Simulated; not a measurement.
# BrCl: the potential curve near its minimum, part 1 of 3

The task, for BrCl: the potential curve near its minimum.

Computed with an electronic-structure code (the levels named in each step, unless a step's input says otherwise).

**Experimental background.**

The values below refer to the gaseous diatomic molecule and come from reference works.

Microwave spectroscopy gives an equilibrium bond length r_e of 2.136091 ± 0.000021 Å [4]. Other compiled bond lengths are 2.138 Å [6] and 2.14 Å, the latter resting mainly on molecular spectroscopy [5]. Because r_e refers to the minimum of the potential curve, it can be compared directly with a calculated minimum, without a vibrational correction.

The energy for dissociation into gaseous Br and Cl atoms is listed as 51.5 kcal/mol at 298 K [1]. Compiled bond energies are 51.5 kcal/mol [2] and 52.1 kcal/mol [3]. The formation enthalpy at 298 K, combined with the well-known enthalpies of the atoms, leads to slightly more than 52 kcal/mol, which favours the higher figure at that temperature. A static calculation without spin–orbit coupling should give a larger well depth. Fine structure of the separated atoms, chiefly bromine, lowers the measured energy by about 4 kcal/mol, and zero-point motion lowers it by a further 0.6 kcal/mol or so. Thermal enthalpy at 298 K restores about 0.7 kcal/mol.

The standard enthalpy of formation of the gas is 14.6 kJ/mol [7], also given as 3.50 kcal/mol at 298 K [8]. At 0 K it is 5.28 kcal/mol [9]. The two temperatures involve different reference states, since bromine is liquid at 298 K and crystalline at 0 K.

The electric dipole moment has a magnitude of 0.52 D [10].

The nuclear quadrupole coupling constant eQq/h of ³⁵Cl, from hyperfine structure in the microwave rotational spectrum, is −103.6 MHz [12]; a 1955 compilation gives the same magnitude [11]. This is an early value, and later microwave work puts the magnitude roughly 1 % lower. For ⁷⁹Br the magnitude is 876.8 MHz [11].

Sources

[1] a printed reference work, on bond dissociation energies of gaseous molecules
[2] a printed reference work, on lone pairs, electronegativity and diatomic bond energies
[3] a printed reference work, on bond properties of heteronuclear diatomic molecules
[4] a printed reference work, on nuclear moments and diatomic microwave bond lengths
[5] a printed reference work, on bond energies and bond lengths of simple molecules
[6] a printed reference work, on bond force constants and lengths of diatomic molecules
[7] a printed reference work, on standard thermodynamic properties of inorganic substances
[8] a printed reference work, on thermodynamic properties of gaseous interhalogen compounds
[9] a printed reference work, on thermochemical properties of bromine and cadmium compounds
[10] a printed reference work, on molecular shape, bond polarity and dipole moments
[11] a printed reference work, on nuclear quadrupole coupling in diatomic halides
[12] a printed reference work, on nuclear quadrupole coupling constants and chemical bonding

Compared below:

NIST CCCBDB Release 22 (SRD 101), experimental dipoles reports, for the gas of BrCl: dipole moment 0.519 D.

The results are compared with them further down.

## (1) The system as given

Bond lengths: Cl1–Br2 2.136 Å.

Coordinates:

```xyz
2

Cl    0.0000    0.0000    0.0000
Br    0.0000    0.0000    2.1357
```

## (2) A rough first relaxation, PBE-D4/def2-SVP

This run stands in another session on the same molecule. It ended at:

```xyz
2

Cl    0.0000    0.0000   -0.0277
Br    0.0000    0.0000    2.1634
```

## (3) Relaxation, PBE0-D4/def2-TZVPP

This run stands in another session on the same molecule. It ended at:

```xyz
2

Cl    0.0000    0.0000    0.0014
Br    0.0000    0.0000    2.1342
```

## (4) Bond length 1.8768 Å, PBE0-D4/def2-QZVPP

Contents of input.yaml:

```yaml
crystal:
  periodic: [false, false, false]
  atoms:
    - { symbol: Cl, position_ang: [0.0, 0.0, 0.0] }
    - { symbol: Br, position_ang: [0.0, 0.0, 1.8768] }
basis:
  gaussian: { orbitals: def2-QZVPP.json }
hamiltonian:
  xc: pbe0
  dispersion: d4
```

On the command line:

```console
dft run input.yaml --threads 2 --pin off --max-ram 5120MiB --backend cpu --events-out ev --progress --plain --runs-dir out
```

The program printed, cut to the lines that bear on the results:

```text
Warning: RAYON_NUM_THREADS=2 ignored (pool sized by the plan → 2); use --threads N
[...]
Functional definition: PBE0
[...]
917 factors; their error is unknown
[...]
mean field -82557.50414296 eV, -3033.9323177677 hartree, gradient 4.2e-5 eV, S^2 0.000000; 0 other end points of the search recorded, 0 dependent functions left out
reference -82557.50416357 eV, -3033.9323185251 hartree; 26, 26 occupied and 133, 133 virtual orbitals, 917 factors
Total energy: -82557.53352239 eV, -3033.9333974417 hartree
```

It took 2 s on 2 threads of Arm Neoverse V1, shared host; peak memory 0.31 GiB.

## (5) Bond length 1.9621 Å, PBE0-D4/def2-QZVPP

input.yaml: that of step 4 with these lines changed.

```diff
@@ -4,3 +4,3 @@
     - { symbol: Cl, position_ang: [0.0, 0.0, 0.0] }
-    - { symbol: Br, position_ang: [0.0, 0.0, 1.8768] }
+    - { symbol: Br, position_ang: [0.0, 0.0, 1.9621] }
 basis:
```

On the command line:

```console
dft run input.yaml --threads 2 --pin off --max-ram 5120MiB --backend cpu --events-out ev --progress --plain --runs-dir out
```

The program printed, cut to the lines that bear on the results:

```text
Warning: RAYON_NUM_THREADS=2 ignored (pool sized by the plan → 2); use --threads N
[...]
[... 1 set-up line as earlier in the session ...]
[...]
917 factors; their error is unknown
[...]
mean field -82558.06624629 eV, -3033.9529746840 hartree, gradient 3.6e-5 eV, S^2 0.000000; 0 other end points of the search recorded, 0 dependent functions left out
reference -82558.06626694 eV, -3033.9529754427 hartree; 26, 26 occupied and 133, 133 virtual orbitals, 917 factors
Total energy: -82558.09557732 eV, -3033.9540525794 hartree
```

Run time: 2.3 s. Hardware: 2 threads of Arm Neoverse V1, shared host; peak memory 0.31 GiB.

## (6) Bond length 2.0368 Å, PBE0-D4/def2-QZVPP

input.yaml: that of step 5 with these lines changed.

```diff
@@ -4,3 +4,3 @@
     - { symbol: Cl, position_ang: [0.0, 0.0, 0.0] }
-    - { symbol: Br, position_ang: [0.0, 0.0, 1.9621] }
+    - { symbol: Br, position_ang: [0.0, 0.0, 2.0368] }
 basis:
```

On the command line:

```console
dft run input.yaml --threads 2 --pin off --max-ram 5120MiB --backend cpu --events-out ev --progress --plain --runs-dir out
```

The program printed, cut to the lines that bear on the results:

```text
Warning: RAYON_NUM_THREADS=2 ignored (pool sized by the plan → 2); use --threads N
[...]
[... 1 set-up line as earlier in the session ...]
[...]
917 factors; their error is unknown
[...]
mean field -82558.31762076 eV, -3033.9622125253 hartree, gradient 5.7e-5 eV, S^2 0.000000; 0 other end points of the search recorded, 0 dependent functions left out
reference -82558.31764143 eV, -3033.9622132849 hartree; 26, 26 occupied and 133, 133 virtual orbitals, 917 factors
Total energy: -82558.34689954 eV, -3033.9632885008 hartree
```

Wall time 2.2 s (2 threads of Arm Neoverse V1, shared host); peak memory 0.31 GiB.

## (7) Bond length 2.0901 Å, PBE0-D4/def2-QZVPP

input.yaml: that of step 6 with these lines changed.

```diff
@@ -4,3 +4,3 @@
     - { symbol: Cl, position_ang: [0.0, 0.0, 0.0] }
-    - { symbol: Br, position_ang: [0.0, 0.0, 2.0368] }
+    - { symbol: Br, position_ang: [0.0, 0.0, 2.0901] }
 basis:
```

On the command line:

```console
dft run input.yaml --threads 2 --pin off --max-ram 5120MiB --backend cpu --events-out ev --progress --plain --runs-dir out
```

The program printed, cut to the lines that bear on the results:

```text
Warning: RAYON_NUM_THREADS=2 ignored (pool sized by the plan → 2); use --threads N
[...]
[... 1 set-up line as earlier in the session ...]
[...]
917 factors; their error is unknown
[...]
mean field -82558.39583071 eV, -3033.9650866879 hartree, gradient 6.3e-5 eV, S^2 0.000000; 0 other end points of the search recorded, 0 dependent functions left out
reference -82558.39585140 eV, -3033.9650874484 hartree; 26, 26 occupied and 133, 133 virtual orbitals, 917 factors
Total energy: -82558.42506564 eV, -3033.9661610520 hartree
```

Wall time 2.1 s (2 threads of Arm Neoverse V1, shared host); peak memory 0.31 GiB.

## (8) Bond length 2.1328 Å, PBE0-D4/def2-QZVPP

input.yaml: that of step 7 with these lines changed.

```diff
@@ -4,3 +4,3 @@
     - { symbol: Cl, position_ang: [0.0, 0.0, 0.0] }
-    - { symbol: Br, position_ang: [0.0, 0.0, 2.0901] }
+    - { symbol: Br, position_ang: [0.0, 0.0, 2.1328] }
 basis:
```

On the command line:

```console
dft run input.yaml --threads 2 --pin off --max-ram 5120MiB --backend cpu --events-out ev --progress --plain --runs-dir out
```

The program printed, cut to the lines that bear on the results:

```text
Warning: RAYON_NUM_THREADS=2 ignored (pool sized by the plan → 2); use --threads N
[...]
[... 1 set-up line as earlier in the session ...]
[...]
917 factors; their error is unknown
[...]
mean field -82558.41122441 eV, -3033.9656523962 hartree, gradient 6.3e-5 eV, S^2 0.000000; 0 other end points of the search recorded, 0 dependent functions left out
reference -82558.41124513 eV, -3033.9656531574 hartree; 26, 26 occupied and 133, 133 virtual orbitals, 917 factors
Total energy: -82558.44041977 eV, -3033.9667253057 hartree
```

Wall time 2 s (2 threads of Arm Neoverse V1, shared host); peak memory 0.31 GiB.

## (9) Bond length 2.1861 Å, PBE0-D4/def2-QZVPP

input.yaml: that of step 8 with these lines changed.

```diff
@@ -4,3 +4,3 @@
     - { symbol: Cl, position_ang: [0.0, 0.0, 0.0] }
-    - { symbol: Br, position_ang: [0.0, 0.0, 2.1328] }
+    - { symbol: Br, position_ang: [0.0, 0.0, 2.1861] }
 basis:
```

On the command line:

```console
dft run input.yaml --threads 2 --pin off --max-ram 5120MiB --backend cpu --events-out ev --progress --plain --runs-dir out
```

The program printed, cut to the lines that bear on the results:

```text
Warning: RAYON_NUM_THREADS=2 ignored (pool sized by the plan → 2); use --threads N
[...]
[... 1 set-up line as earlier in the session ...]
[...]
917 factors; their error is unknown
[...]
mean field -82558.38325673 eV, -3033.9646246028 hartree, gradient 6.6e-5 eV, S^2 0.000000; 0 other end points of the search recorded, 0 dependent functions left out
reference -82558.38327747 eV, -3033.9646253651 hartree; 26, 26 occupied and 133, 133 virtual orbitals, 917 factors
Total energy: -82558.41239651 eV, -3033.9656954701 hartree
```

Run time: 3.5 s. Hardware: 2 threads of Arm Neoverse V1, shared host; peak memory 0.31 GiB.

## (10) Bond length 2.2501 Å, PBE0-D4/def2-QZVPP

input.yaml: that of step 9 with these lines changed.

```diff
@@ -4,3 +4,3 @@
     - { symbol: Cl, position_ang: [0.0, 0.0, 0.0] }
-    - { symbol: Br, position_ang: [0.0, 0.0, 2.1861] }
+    - { symbol: Br, position_ang: [0.0, 0.0, 2.2501] }
 basis:
```

On the command line:

```console
dft run input.yaml --threads 2 --pin off --max-ram 5120MiB --backend cpu --events-out ev --progress --plain --runs-dir out
```

The program printed, cut to the lines that bear on the results:

```text
Warning: RAYON_NUM_THREADS=2 ignored (pool sized by the plan → 2); use --threads N
[...]
[... 1 set-up line as earlier in the session ...]
[...]
917 factors; their error is unknown
[...]
mean field -82558.29569117 eV, -3033.9614066278 hartree, gradient 7.5e-5 eV, S^2 0.000000; 0 other end points of the search recorded, 0 dependent functions left out
reference -82558.29571195 eV, -3033.9614073916 hartree; 26, 26 occupied and 133, 133 virtual orbitals, 917 factors
Total energy: -82558.32475415 eV, -3033.9624746727 hartree
```

It took 2.9 s on 2 threads of Arm Neoverse V1, shared host; peak memory 0.31 GiB.

## (11) Bond length 2.3247 Å, PBE0-D4/def2-QZVPP

input.yaml: that of step 10 with these lines changed.

```diff
@@ -4,3 +4,3 @@
     - { symbol: Cl, position_ang: [0.0, 0.0, 0.0] }
-    - { symbol: Br, position_ang: [0.0, 0.0, 2.2501] }
+    - { symbol: Br, position_ang: [0.0, 0.0, 2.3247] }
 basis:
```

On the command line:

```console
dft run input.yaml --threads 2 --pin off --max-ram 5120MiB --backend cpu --events-out ev --progress --plain --runs-dir out
```

The program printed, cut to the lines that bear on the results:

```text
Warning: RAYON_NUM_THREADS=2 ignored (pool sized by the plan → 2); use --threads N
[...]
[... 1 set-up line as earlier in the session ...]
[...]
917 factors; their error is unknown
[...]
mean field -82558.13929374 eV, -3033.9556591281 hartree, gradient 8.6e-5 eV, S^2 0.000000; 0 other end points of the search recorded, 0 dependent functions left out
reference -82558.13931458 eV, -3033.9556598940 hartree; 26, 26 occupied and 133, 133 virtual orbitals, 917 factors
Total energy: -82558.16825139 eV, -3033.9567233024 hartree
```

Wall time 2.6 s (2 threads of Arm Neoverse V1, shared host); peak memory 0.3 GiB.

## (12) Bond length 2.4314 Å, PBE0-D4/def2-QZVPP

input.yaml: that of step 11 with these lines changed.

```diff
@@ -4,3 +4,3 @@
     - { symbol: Cl, position_ang: [0.0, 0.0, 0.0] }
-    - { symbol: Br, position_ang: [0.0, 0.0, 2.3247] }
+    - { symbol: Br, position_ang: [0.0, 0.0, 2.4314] }
 basis:
```

On the command line:

```console
dft run input.yaml --threads 2 --pin off --max-ram 5120MiB --backend cpu --events-out ev --progress --plain --runs-dir out
```

The program printed, cut to the lines that bear on the results:

```text
Warning: RAYON_NUM_THREADS=2 ignored (pool sized by the plan → 2); use --threads N
[...]
[... 1 set-up line as earlier in the session ...]
[...]
917 factors; their error is unknown
[...]
mean field -82557.85016944 eV, -3033.9450340061 hartree, gradient 9.0e-5 eV, S^2 0.000000; 0 other end points of the search recorded, 0 dependent functions left out
reference -82557.85019037 eV, -3033.9450347753 hartree; 26, 26 occupied and 133, 133 virtual orbitals, 917 factors
Total energy: -82557.87894119 eV, -3033.9460913484 hartree
```

It took 2.5 s on 2 threads of Arm Neoverse V1, shared host; peak memory 0.31 GiB.

## (13) Bond length 1.8768 Å, PBE-D4/def2-QZVPP

Contents of input.yaml:

```yaml
crystal:
  periodic: [false, false, false]
  atoms:
    - { symbol: Cl, position_ang: [0.0, 0.0, 0.0] }
    - { symbol: Br, position_ang: [0.0, 0.0, 1.8768] }
basis:
  gaussian: { orbitals: def2-QZVPP.json }
hamiltonian:
  xc: pbe
  dispersion: d4
```

On the command line:

```console
dft run input.yaml --threads 2 --pin off --max-ram 5120MiB --backend cpu --events-out ev --progress --plain --runs-dir out
```

The program printed, cut to the lines that bear on the results:

```text
Warning: RAYON_NUM_THREADS=2 ignored (pool sized by the plan → 2); use --threads N
[...]
Functional definition: PBE
[...]
803 factors; their error is unknown
[...]
mean field -82554.19176228 eV, -3033.8105900230 hartree, gradient 5.5e-6 eV, S^2 0.000000; 0 other end points of the search recorded, 0 dependent functions left out
reference -82554.19178935 eV, -3033.8105910175 hartree; 26, 26 occupied and 133, 133 virtual orbitals, 803 factors
Total energy: -82554.22722538 eV, -3033.8118932676 hartree
```

It took 1.4 s on 2 threads of Arm Neoverse V1, shared host; peak memory 0.16 GiB.

## (14) Bond length 1.9621 Å, PBE-D4/def2-QZVPP

input.yaml: that of step 13 with these lines changed.

```diff
@@ -4,3 +4,3 @@
     - { symbol: Cl, position_ang: [0.0, 0.0, 0.0] }
-    - { symbol: Br, position_ang: [0.0, 0.0, 1.8768] }
+    - { symbol: Br, position_ang: [0.0, 0.0, 1.9621] }
 basis:
```

On the command line:

```console
dft run input.yaml --threads 2 --pin off --max-ram 5120MiB --backend cpu --events-out ev --progress --plain --runs-dir out
```

The program printed, cut to the lines that bear on the results:

```text
Warning: RAYON_NUM_THREADS=2 ignored (pool sized by the plan → 2); use --threads N
[...]
[... 1 set-up line as earlier in the session ...]
[...]
803 factors; their error is unknown
[...]
mean field -82554.78944738 eV, -3033.8325545451 hartree, gradient 1.8e-5 eV, S^2 0.000000; 0 other end points of the search recorded, 0 dependent functions left out
reference -82554.78947446 eV, -3033.8325555404 hartree; 26, 26 occupied and 133, 133 virtual orbitals, 803 factors
Total energy: -82554.82483167 eV, -3033.8338548939 hartree
```

Wall time 1.2 s (2 threads of Arm Neoverse V1, shared host); peak memory 0.16 GiB.

## (15) Bond length 2.0368 Å, PBE-D4/def2-QZVPP

input.yaml: that of step 14 with these lines changed.

```diff
@@ -4,3 +4,3 @@
     - { symbol: Cl, position_ang: [0.0, 0.0, 0.0] }
-    - { symbol: Br, position_ang: [0.0, 0.0, 1.9621] }
+    - { symbol: Br, position_ang: [0.0, 0.0, 2.0368] }
 basis:
```

On the command line:

```console
dft run input.yaml --threads 2 --pin off --max-ram 5120MiB --backend cpu --events-out ev --progress --plain --runs-dir out
```

The program printed, cut to the lines that bear on the results:

```text
Warning: RAYON_NUM_THREADS=2 ignored (pool sized by the plan → 2); use --threads N
[...]
[... 1 set-up line as earlier in the session ...]
[...]
803 factors; their error is unknown
[...]
mean field -82555.07480231 eV, -3033.8430411453 hartree, gradient 7.8e-5 eV, S^2 0.000000; 0 other end points of the search recorded, 0 dependent functions left out
reference -82555.07482942 eV, -3033.8430421417 hartree; 26, 26 occupied and 133, 133 virtual orbitals, 803 factors
Total energy: -82555.11010153 eV, -3033.8443383679 hartree
```

It took 1.5 s on 2 threads of Arm Neoverse V1, shared host; peak memory 0.16 GiB.

## (16) Bond length 2.0901 Å, PBE-D4/def2-QZVPP

input.yaml: that of step 15 with these lines changed.

```diff
@@ -4,3 +4,3 @@
     - { symbol: Cl, position_ang: [0.0, 0.0, 0.0] }
-    - { symbol: Br, position_ang: [0.0, 0.0, 2.0368] }
+    - { symbol: Br, position_ang: [0.0, 0.0, 2.0901] }
 basis:
```

On the command line:

```console
dft run input.yaml --threads 2 --pin off --max-ram 5120MiB --backend cpu --events-out ev --progress --plain --runs-dir out
```

The program printed, cut to the lines that bear on the results:

```text
Warning: RAYON_NUM_THREADS=2 ignored (pool sized by the plan → 2); use --threads N
[...]
[... 1 set-up line as earlier in the session ...]
[...]
803 factors; their error is unknown
[...]
mean field -82555.17840457 eV, -3033.8468484583 hartree, gradient 7.8e-6 eV, S^2 0.000000; 0 other end points of the search recorded, 0 dependent functions left out
reference -82555.17843172 eV, -3033.8468494558 hartree; 26, 26 occupied and 133, 133 virtual orbitals, 803 factors
Total energy: -82555.21363243 eV, -3033.8481430582 hartree
```

Run time: 1.4 s. Hardware: 2 threads of Arm Neoverse V1, shared host; peak memory 0.16 GiB.

## (17) Bond length 2.1328 Å, PBE-D4/def2-QZVPP

input.yaml: that of step 16 with these lines changed.

```diff
@@ -4,3 +4,3 @@
     - { symbol: Cl, position_ang: [0.0, 0.0, 0.0] }
-    - { symbol: Br, position_ang: [0.0, 0.0, 2.0901] }
+    - { symbol: Br, position_ang: [0.0, 0.0, 2.1328] }
 basis:
```

On the command line:

```console
dft run input.yaml --threads 2 --pin off --max-ram 5120MiB --backend cpu --events-out ev --progress --plain --runs-dir out
```

The program printed, cut to the lines that bear on the results:

```text
Warning: RAYON_NUM_THREADS=2 ignored (pool sized by the plan → 2); use --threads N
[...]
[... 1 set-up line as earlier in the session ...]
[...]
803 factors; their error is unknown
[...]
mean field -82555.21463000 eV, -3033.8481797181 hartree, gradient 7.4e-5 eV, S^2 0.000000; 0 other end points of the search recorded, 0 dependent functions left out
reference -82555.21465717 eV, -3033.8481807167 hartree; 26, 26 occupied and 133, 133 virtual orbitals, 803 factors
Total energy: -82555.24979347 eV, -3033.8494719519 hartree
```

It took 1.5 s on 2 threads of Arm Neoverse V1, shared host; peak memory 0.16 GiB.

## (18) Bond length 2.1861 Å, PBE-D4/def2-QZVPP

input.yaml: that of step 17 with these lines changed.

```diff
@@ -4,3 +4,3 @@
     - { symbol: Cl, position_ang: [0.0, 0.0, 0.0] }
-    - { symbol: Br, position_ang: [0.0, 0.0, 2.1328] }
+    - { symbol: Br, position_ang: [0.0, 0.0, 2.1861] }
 basis:
```

On the command line:

```console
dft run input.yaml --threads 2 --pin off --max-ram 5120MiB --backend cpu --events-out ev --progress --plain --runs-dir out
```

The program printed, cut to the lines that bear on the results:

```text
Warning: RAYON_NUM_THREADS=2 ignored (pool sized by the plan → 2); use --threads N
[...]
[... 1 set-up line as earlier in the session ...]
[...]
803 factors; their error is unknown
[...]
mean field -82555.21307919 eV, -3033.8481227270 hartree, gradient 2.5e-5 eV, S^2 0.000000; 0 other end points of the search recorded, 0 dependent functions left out
reference -82555.21310641 eV, -3033.8481237272 hartree; 26, 26 occupied and 133, 133 virtual orbitals, 803 factors
Total energy: -82555.24815236 eV, -3033.8494116421 hartree
```

Wall time 1.4 s (2 threads of Arm Neoverse V1, shared host); peak memory 0.16 GiB.

## (19) Bond length 2.2501 Å, PBE-D4/def2-QZVPP

input.yaml: that of step 18 with these lines changed.

```diff
@@ -4,3 +4,3 @@
     - { symbol: Cl, position_ang: [0.0, 0.0, 0.0] }
-    - { symbol: Br, position_ang: [0.0, 0.0, 2.1861] }
+    - { symbol: Br, position_ang: [0.0, 0.0, 2.2501] }
 basis:
```

On the command line:

```console
dft run input.yaml --threads 2 --pin off --max-ram 5120MiB --backend cpu --events-out ev --progress --plain --runs-dir out
```

The program printed, cut to the lines that bear on the results:

```text
Warning: RAYON_NUM_THREADS=2 ignored (pool sized by the plan → 2); use --threads N
[...]
[... 1 set-up line as earlier in the session ...]
[...]
803 factors; their error is unknown
[...]
mean field -82555.15761450 eV, -3033.8460844374 hartree, gradient 3.6e-5 eV, S^2 0.000000; 0 other end points of the search recorded, 0 dependent functions left out
reference -82555.15764178 eV, -3033.8460854397 hartree; 26, 26 occupied and 133, 133 virtual orbitals, 803 factors
Total energy: -82555.19256303 eV, -3033.8473687721 hartree
```

Run time: 1.6 s. Hardware: 2 threads of Arm Neoverse V1, shared host; peak memory 0.16 GiB.

## (20) Bond length 2.3247 Å, PBE-D4/def2-QZVPP

input.yaml: that of step 19 with these lines changed.

```diff
@@ -4,3 +4,3 @@
     - { symbol: Cl, position_ang: [0.0, 0.0, 0.0] }
-    - { symbol: Br, position_ang: [0.0, 0.0, 2.2501] }
+    - { symbol: Br, position_ang: [0.0, 0.0, 2.3247] }
 basis:
```

On the command line:

```console
dft run input.yaml --threads 2 --pin off --max-ram 5120MiB --backend cpu --events-out ev --progress --plain --runs-dir out
```

The program printed, cut to the lines that bear on the results:

```text
Warning: RAYON_NUM_THREADS=2 ignored (pool sized by the plan → 2); use --threads N
[...]
[... 1 set-up line as earlier in the session ...]
[...]
803 factors; their error is unknown
[...]
mean field -82555.03878951 eV, -3033.8417176996 hartree, gradient 4.2e-5 eV, S^2 0.000000; 0 other end points of the search recorded, 0 dependent functions left out
reference -82555.03881687 eV, -3033.8417187047 hartree; 26, 26 occupied and 133, 133 virtual orbitals, 803 factors
Total energy: -82555.07356752 eV, -3033.8429957679 hartree
```

Wall time 1.5 s (2 threads of Arm Neoverse V1, shared host); peak memory 0.16 GiB.

(Continued in part 2 of 3.)
